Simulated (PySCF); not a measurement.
# CaH (SMILES [CaH]): FCI/STO-3G

Aim: the vertical doublet–quartet gap of CaH at FCI/STO-3G, from 2 runs. The job is set up through a Python script.

The results are computed with PySCF 2.14.0.

10 further runs of the same task are left out: 10 set aside as unsound or not needed.

**What is known from experiment.**

**Q: Where do the lowest electronic transitions lie?**
A: Laser-induced fluorescence on a cryogenic buffer-gas beam puts the 0-0 line to $A\,^2\Pi_{1/2}$ ($J'=1/2$) at $431.274552$ THz and that to $B\,^2\Sigma^+$ ($N'=0$) at $472.026689$ THz, each within $0.00006$ THz [1]. Both are single lines from the $N''=1$, $J''=3/2$, $F''=2$ level of $X\,^2\Sigma^+$, with the hyperfine structure of the upper states unresolved [1]. They are therefore not band origins.

**Q: What are the vibrational spacings?**
A: Differences between lines of the same experiment give $37.7718$ THz for $v=0$ to $1$ in the ground state and $36.6249$ THz for $v=1$ to $2$, both at $N=1$ [1]. The $v=0$ to $1$ spacing is $38.8393$ THz in $A\,^2\Pi_{1/2}$ and $37.3022$ THz in $B\,^2\Sigma^+$ [1]. A compiled harmonic frequency for the ground state of $^{40}\mathrm{Ca}^{1}\mathrm{H}$ is $1299\ \mathrm{cm^{-1}}$ [3]. This is the number to set beside a harmonic calculation, since anharmonicity lowers the first measured spacing by about $40\ \mathrm{cm^{-1}}$.

**Q: What is known of the geometry?**
A: The compiled equilibrium bond length, from molecular spectroscopy, is $2.0020$ Å [3]. Millimetre-wave absorption, on metal vapour reacted with hydrogen atoms, gives a compiled rotational constant $B_0 = 126.7729$ GHz for the main isotopologue [4]. $B_0$ includes zero-point motion and lies about 1% below the constant of the equilibrium structure.

**Q: What is the enthalpy of formation?**
A: Compiled values for the gas, formed from the elements, are $54.7$ kcal/mol at $298.15$ K and $55$ kcal/mol at 0 K [2].

**Q: What are the electron $g$ values?**
A: The compiled values are $g_\parallel - 2 = (13 \pm 4)\times10^{-4}$ and $g_\perp - 2 = (-34 \pm 4)\times10^{-4}$ [5]. They probably come from electron spin resonance of matrix-isolated molecules rather than of the free gas, so a small matrix shift may be included. They are counted from exactly 2, so a calculated shift from the free-electron value needs about $23\times10^{-4}$ added before comparison.

Sources

[1] "Probing the limits of optical cycling in a predissociative diatomic molecule" (2023, arXiv:2306.01184)
[2] a printed reference work, on thermochemical properties of cadmium and calcium compounds
[3] a printed reference work, on spectroscopic constants of diatomic molecules
[4] a printed reference work, on millimeter-wave rotational spectroscopy of metal-containing small molecules
[5] a printed reference work, on relativistic calculation of molecular electronic g-tensors

This is context; the session makes no direct comparison.

### 1 The molecule

CaH has 2 atoms, charge 0, and is taken as a doublet. As SMILES, `[CaH]`. Geometry: relaxed at PBE0-D4/def2-TZVP.

Bond lengths: Ca1–H2 1.990 Å.

### 2 The energy at FCI/STO-3G

File run.py:

```python
from pyscf import gto, mcscf

system = gto.Mole()
system.atom = '''
Ca       0.000000       0.000000       0.020040
H        0.000000       0.000000       2.009840
'''
system.max_memory = 1860
system.basis = 'sto-3g'
system.spin = 1
system.verbose = 3
system.build()

calc0 = system.ROHF()
calc0.conv_tol = 1e-10
calc0.kernel()
if not calc0.converged:
    calc0 = calc0.newton().run(calc0.mo_coeff, calc0.mo_occ)

cas = mcscf.CASCI(calc0, calc0.mo_coeff.shape[-1] - 5, (system.nelec[0] - 5, system.nelec[1] - 5))  # full CI above the frozen core
cas.fix_spin_(ss=0.75)
cas.kernel()
energy = cas.e_tot
print(f'total energy: {energy:.8f} hartree')
```

Started as:

```sh
OMP_NUM_THREADS=1 python run.py
```

The log of the run:

```text
converged SCF energy = -670.482474126507
CASCI E = -670.516223725383  E(CI) = -39.2712248516931  S^2 = 0.7500000
total energy: -670.51622373 hartree
```

Wall time 0.89 s (1 thread of Arm Neoverse V1, shared host); peak memory 0.12 GiB.

### 3 The quartet, same level

File run.py:

```python
from pyscf import gto, scf, mcscf

mol = gto.M(
    atom='Ca 0.000000 0.000000 0.020040; H -0.000000 -0.000000 2.009840',
    spin=3,
    verbose=3,
    max_memory=1860,
    basis='sto-3g',
)

mf = scf.ROHF(mol)
mf.conv_tol = 1e-10
mf.kernel()
if not mf.converged:
    mf = mf.newton().run(mf.mo_coeff, mf.mo_occ)

cas = mcscf.CASCI(mf, mf.mo_coeff.shape[-1] - 5, (mol.nelec[0] - 5, mol.nelec[1] - 5))  # full CI above the frozen core
cas.fix_spin_(ss=3.75)
cas.kernel()
energy = cas.e_tot
print('Final energy', energy)
```

Started as:

```sh
OMP_NUM_THREADS=1 python run.py
```

The log of the run:

```text
converged SCF energy = -670.328222904709
CASCI E = -670.332000189288  E(CI) = -39.0873513411958  S^2 = 3.7500000
Final energy -670.3320001892881
```

Run time: 0.81 s. Hardware: 1 thread of Arm Neoverse V1, shared host; peak memory 0.12 GiB.

### 4 Results

At FCI/STO-3G, 5 core orbitals frozen:

```
                                            quantity          value
                               doublet: total energy  -670.51622 Eh
       doublet: dipole moment (Hartree–Fock density)         1.87 D
doublet: correlation energy (5 core orbitals frozen)      -33.7 mEh
                               quartet: total energy  -670.33200 Eh
       quartet: dipole moment (Hartree–Fock density)         2.63 D
quartet: correlation energy (5 core orbitals frozen)       -3.8 mEh
    vertical energy of the quartet above the doublet       5.013 eV
```

In words: At this shape the quartet lies 5.01 eV (116 kcal/mol) above the doublet. In a minimal basis such a difference can be off by several eV, whatever the method.
